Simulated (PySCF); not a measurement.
# BF3: electronic structure in real space

Aim: take BF3 and compute its lowest excited states and localise its valence orbitals.

Method: levels as typed in each script, gas phase, geometry from GFN2-xTB; program: PySCF 2.14.0.

1 further run of the same task is left out (it didn't finish).

## Step 1: The system as given

SMILES `FB(F)F`, 4 atoms, charge 0, spin multiplicity 1.

Bond lengths: F1–B2 1.300 Å, B2–F3 1.300 Å, B2–F4 1.300 Å. Angles: F1–B2–F3 120.0°, F1–B2–F4 120.0°, F3–B2–F4 120.0°.

Geometry (Å):

```mol
BF3
  3D, bonds by distance, orders not assigned

  4  3  0  0  0  0  0  0  0  0999 V2000
   -1.2997   -0.0422    0.0000 F   0  0
    0.0000    0.0000    0.0000 B   0  0
    0.6133    1.1467    0.0000 F   0  0
    0.6864   -1.1045    0.0000 F   0  0
  1  2  8  0
  2  3  8  0
  2  4  8  0
M  END
```

## Step 2: Excited states (PBE0/def2-svpd)

File input.py:

```python
import numpy as np
from pyscf import gto, scf, dft, tdscf
from pyscf.scf import atom_ks, atom_hf
from scipy.linalg import block_diag

def solve(mol, dm0=None, hcore=None):
    mf = (dft.UKS if mol.spin else dft.RKS)(mol, xc='pbe0')
    mf.grids.level = 3
    mf = mf.density_fit(auxbasis='def2-universal-jkfit')
    mf.conv_tol, mf.max_cycle = 1e-8, 80
    if hcore is not None:
        mf.get_hcore = lambda *args: hcore
    mf.kernel(dm0)
    if not mf.converged:
        mf = mf.newton().run(mf.mo_coeff, mf.mo_occ, max_cycle=30)
    assert mf.converged, 'SCF not converged'
    return mf

mol = gto.M(atom='''
F     -1.29971    -0.04218     0.00000
B      0.00002     0.00000     0.00000
F      0.61332     1.14667     0.00000
F      0.68638    -1.10449     0.00000
''', basis='def2-svpd', charge=0, spin=0, verbose=4)
mf = solve(mol)
td = mf.TDDFT()
td.nstates, td.singlet, td.conv_tol = 5, True, 1e-5
td.kernel()
td.analyze()
x, y = np.array([p[0] for p in td.xy]), np.array([p[1] + 0 * p[0] for p in td.xy])
f, mu = td.oscillator_strength(), td.transition_dipole()
nto = [td.get_nto(state=i + 1, verbose=4) for i in range(len(td.e))]
# spherically averaged free atoms, for the promolecule
atm = atom_ks.get_atm_nrks(mol, xc='pbe0')
pro = block_diag(*[(atm[a[0]][2] * atm[a[0]][3]) @ atm[a[0]][2].T for a in mol._atom])
np.savez('result.npz', e=td.e, f=f, ok=td.converged, w=[n[0] for n in nto], nto=[n[1] for n in nto], x=x, y=y, c=mf.mo_coeff, occ=mf.mo_occ, eps=mf.mo_energy, pro=pro, mu=mu)
```

Run with:

```sh
$ OMP_NUM_THREADS=1 python input.py
```

## Step 4: Localised orbitals (r2SCAN/def2-svpd)

File input.py:

```python
import numpy as np
from pyscf import gto, scf, dft, lo
from pyscf.data.elements import chemcore

def solve(mol, dm0=None, hcore=None):
    mf = (dft.UKS if mol.spin else dft.RKS)(mol, xc='r2scan')
    mf.grids.level = 3
    mf = mf.density_fit(auxbasis='def2-universal-jkfit')
    mf.conv_tol, mf.max_cycle = 1e-8, 80
    if hcore is not None:
        mf.get_hcore = lambda *args: hcore
    mf.kernel(dm0)
    if not mf.converged:
        mf = mf.newton().run(mf.mo_coeff, mf.mo_occ, max_cycle=30)
    assert mf.converged, 'SCF not converged'
    return mf

mol = gto.M(atom='''
F     -1.29971    -0.04218     0.00000
B      0.00002     0.00000     0.00000
F      0.61332     1.14667     0.00000
F      0.68638    -1.10449     0.00000
''', basis='def2-svpd', charge=0, spin=0, verbose=4)
mf = solve(mol)
occ_all = mf.mo_coeff[:, mf.mo_occ > 0]
occ = occ_all[:, chemcore(mol):]
bo = lo.Boys(mol, occ)
loc = bo.kernel()
for _ in range(5):
    new, stable = bo.stability(return_status=True)
    if stable:
        break
    loc = bo.kernel(new)
fock, s = mf.get_fock(), mf.get_ovlp()
ortho = lo.orth_ao(mol, 'meta_lowdin')
labels = mol.ao_labels(fmt=None)
vir = loc[:, :0]
both = np.hstack([loc, vir])
p = (ortho.T @ s @ both) ** 2
pop = np.array([p[[l[0] == a for l in labels]].sum(0) for a in range(mol.natm)])
spd = np.array([[p[[l[0] == a and l[2][-1] == k for l in labels]].sum(0) for k in 'spd'] for a in range(mol.natm)])
eps = np.einsum('pi,pq,qi->i', both, fock, both)
for i in np.argsort(eps):
    top = np.argsort(-pop[:, i])[:3]
    print('%3d %s %9.4f Eh ' % (i + 1, 'occ' if i < loc.shape[1] else 'vir', eps[i]), '  '.join('%s%d %.3f' % (mol.atom_symbol(a), a + 1, pop[a, i]) for a in top))
np.savez('result.npz', c=both, nocc=loc.shape[1], pop=pop, spd=spd, eps=eps, e=mf.e_tot)
```

(Steps that only read results are left out.)

Before running it: what results should come out? Wanted: lowest singlet excitation.

As calculated:

| quantity | value |
| --- | --- |
| lowest singlet excitation (PBE0/def2-svpd) | 10.87 eV |
| localised occupied orbitals above −45 eV (r2SCAN/def2-svpd) | 12 |

What this shows: The geometry was not optimised at these levels.

**Sources of the measured values.**

Boron trifluoride is a planar molecule of $D_{3h}$ symmetry. A compiled B–F distance, obtained from electron diffraction and infrared data, is $1.313$ Å [8].

Compiled vibrational fundamentals for the isotopologue $^{10}$BF$_3$ are $888\ \mathrm{cm^{-1}}$ for $\nu_1$ ($A_1'$), $718\ \mathrm{cm^{-1}}$ for $\nu_2$ ($A_2''$), $1505\ \mathrm{cm^{-1}}$ for $\nu_3$ ($E'$) and $482\ \mathrm{cm^{-1}}$ for $\nu_4$ ($E'$) [6]. In absolute terms the boron mass matters most for $\nu_3$, which lies some $50\ \mathrm{cm^{-1}}$ lower in the more abundant $^{11}$BF$_3$, whereas $\nu_1$ leaves the boron atom at rest and is almost unaffected. Compared with a static calculation, vibrational averaging lengthens the bond by a few thousandths of an ångström, and anharmonicity places the fundamentals about 1–2 % below the harmonic wavenumbers.

The compiled enthalpy of formation of the gas from the elements is $-271.082\ \mathrm{kcal\,mol^{-1}}$ at 0 K [1] and $-1135.95 \pm 0.8\ \mathrm{kJ\,mol^{-1}}$ at 298.15 K [2]. The standard molar entropy of the gas at 298.15 K is given as $254.12\ \mathrm{J\,mol^{-1}\,K^{-1}}$ [5].

Compiled ionisation energies from ultraviolet photoelectron spectroscopy cover four bands. The first, assigned to $1a_2'$, has an adiabatic energy of $15.57 \pm 0.02$ eV and a vertical energy of $15.95 \pm 0.02$ eV [4]. In the same order, the values are $16.30 \pm 0.01$ and $16.67 \pm 0.01$ eV for $1e''$, $16.92 \pm 0.01$ and $17.14 \pm 0.01$ eV for $3e'$, and $18.98 \pm 0.01$ and $19.13 \pm 0.02$ eV for $1a_2''$ [4]. The assignment of the first three bands is disputed: another study gives them to $3e'$, $1a_2'$ and $1e''$, in that order [4]. The gap between adiabatic and vertical energies narrows from $0.38$ eV in the first band to $0.15$ eV in the last.

Vacuum-ultraviolet absorption was measured with synchrotron radiation on gas enriched in $^{10}$B, at pressures up to 101 kPa; the uncertainty of $\pm 0.25$ nm on each peak reflects the spectrometer resolution [3]. The absorption in this range is very weak. Peaks occur at $137.88$, $139.41$ and $140.76$ nm in one band, and at $154.56$, $157.37$ and $159.95$ nm in a second [3]. A third band has peaks at $193.97$, $195.59$, $197.04$, $198.62$, $200.16$, $201.70$ and $203.37$ nm, tentatively read as a vibrational series of a transition that changes the molecular symmetry [3]. Neighbouring peaks in this band are about $0.05$ eV apart; if the reading is right, they mark vibronic levels, and no single one gives the vertical excitation energy. At shorter wavelengths, earlier work quoted in the same paper found its longest-wavelength distinctive feature at 95 nm, with a peak cross section of 45 Mb [3].

The compiled average dipole polarizability of the ground state is $3.31 \times 10^{-24}\ \mathrm{cm^3}$ [7]. This is well above the usual electronic polarizability, about $2.4 \times 10^{-24}\ \mathrm{cm^3}$, and is unsuited to comparison with a purely electronic result.

Compiled nuclear magnetic resonance data give a $^{19}$F shift of $-131$ ppm relative to CFCl$_3$, a $^{11}$B shift of $10$ ppm relative to Et$_2$O·BF$_3$, and a one-bond $^{11}$B–$^{19}$F coupling of $15$ Hz [9].

Sources

[1] a printed reference work, on thermochemical data of barium, beryllium, bismuth, boron compounds
[2] a printed reference work, on standard thermochemical values of elements and compounds
[3] "High-resolution, vacuum-ultraviolet absorption spectrum of boron trifluoride" (2014, arXiv:1410.4737)
[4] a printed reference work, on ultraviolet photoelectron ionization energies of small molecules
[5] a printed reference work, on thermodynamic functions of common elements and compounds
[6] a printed reference work, on vibrational frequencies of planar XY3 molecules and ions
[7] a printed reference work, on average electric dipole polarizabilities of molecules
[8] a printed reference work, on gas-phase structures of small inorganic molecules
[9] a printed reference work, on NMR chemical shifts and coupling constants of heteronuclei

Of two timed runs behind this (inputs of 4 atoms), the shorter took 7.3 s of wall time and the longer 1.9 min, on one thread of Arm Neoverse V2. The hosts were shared with other jobs.
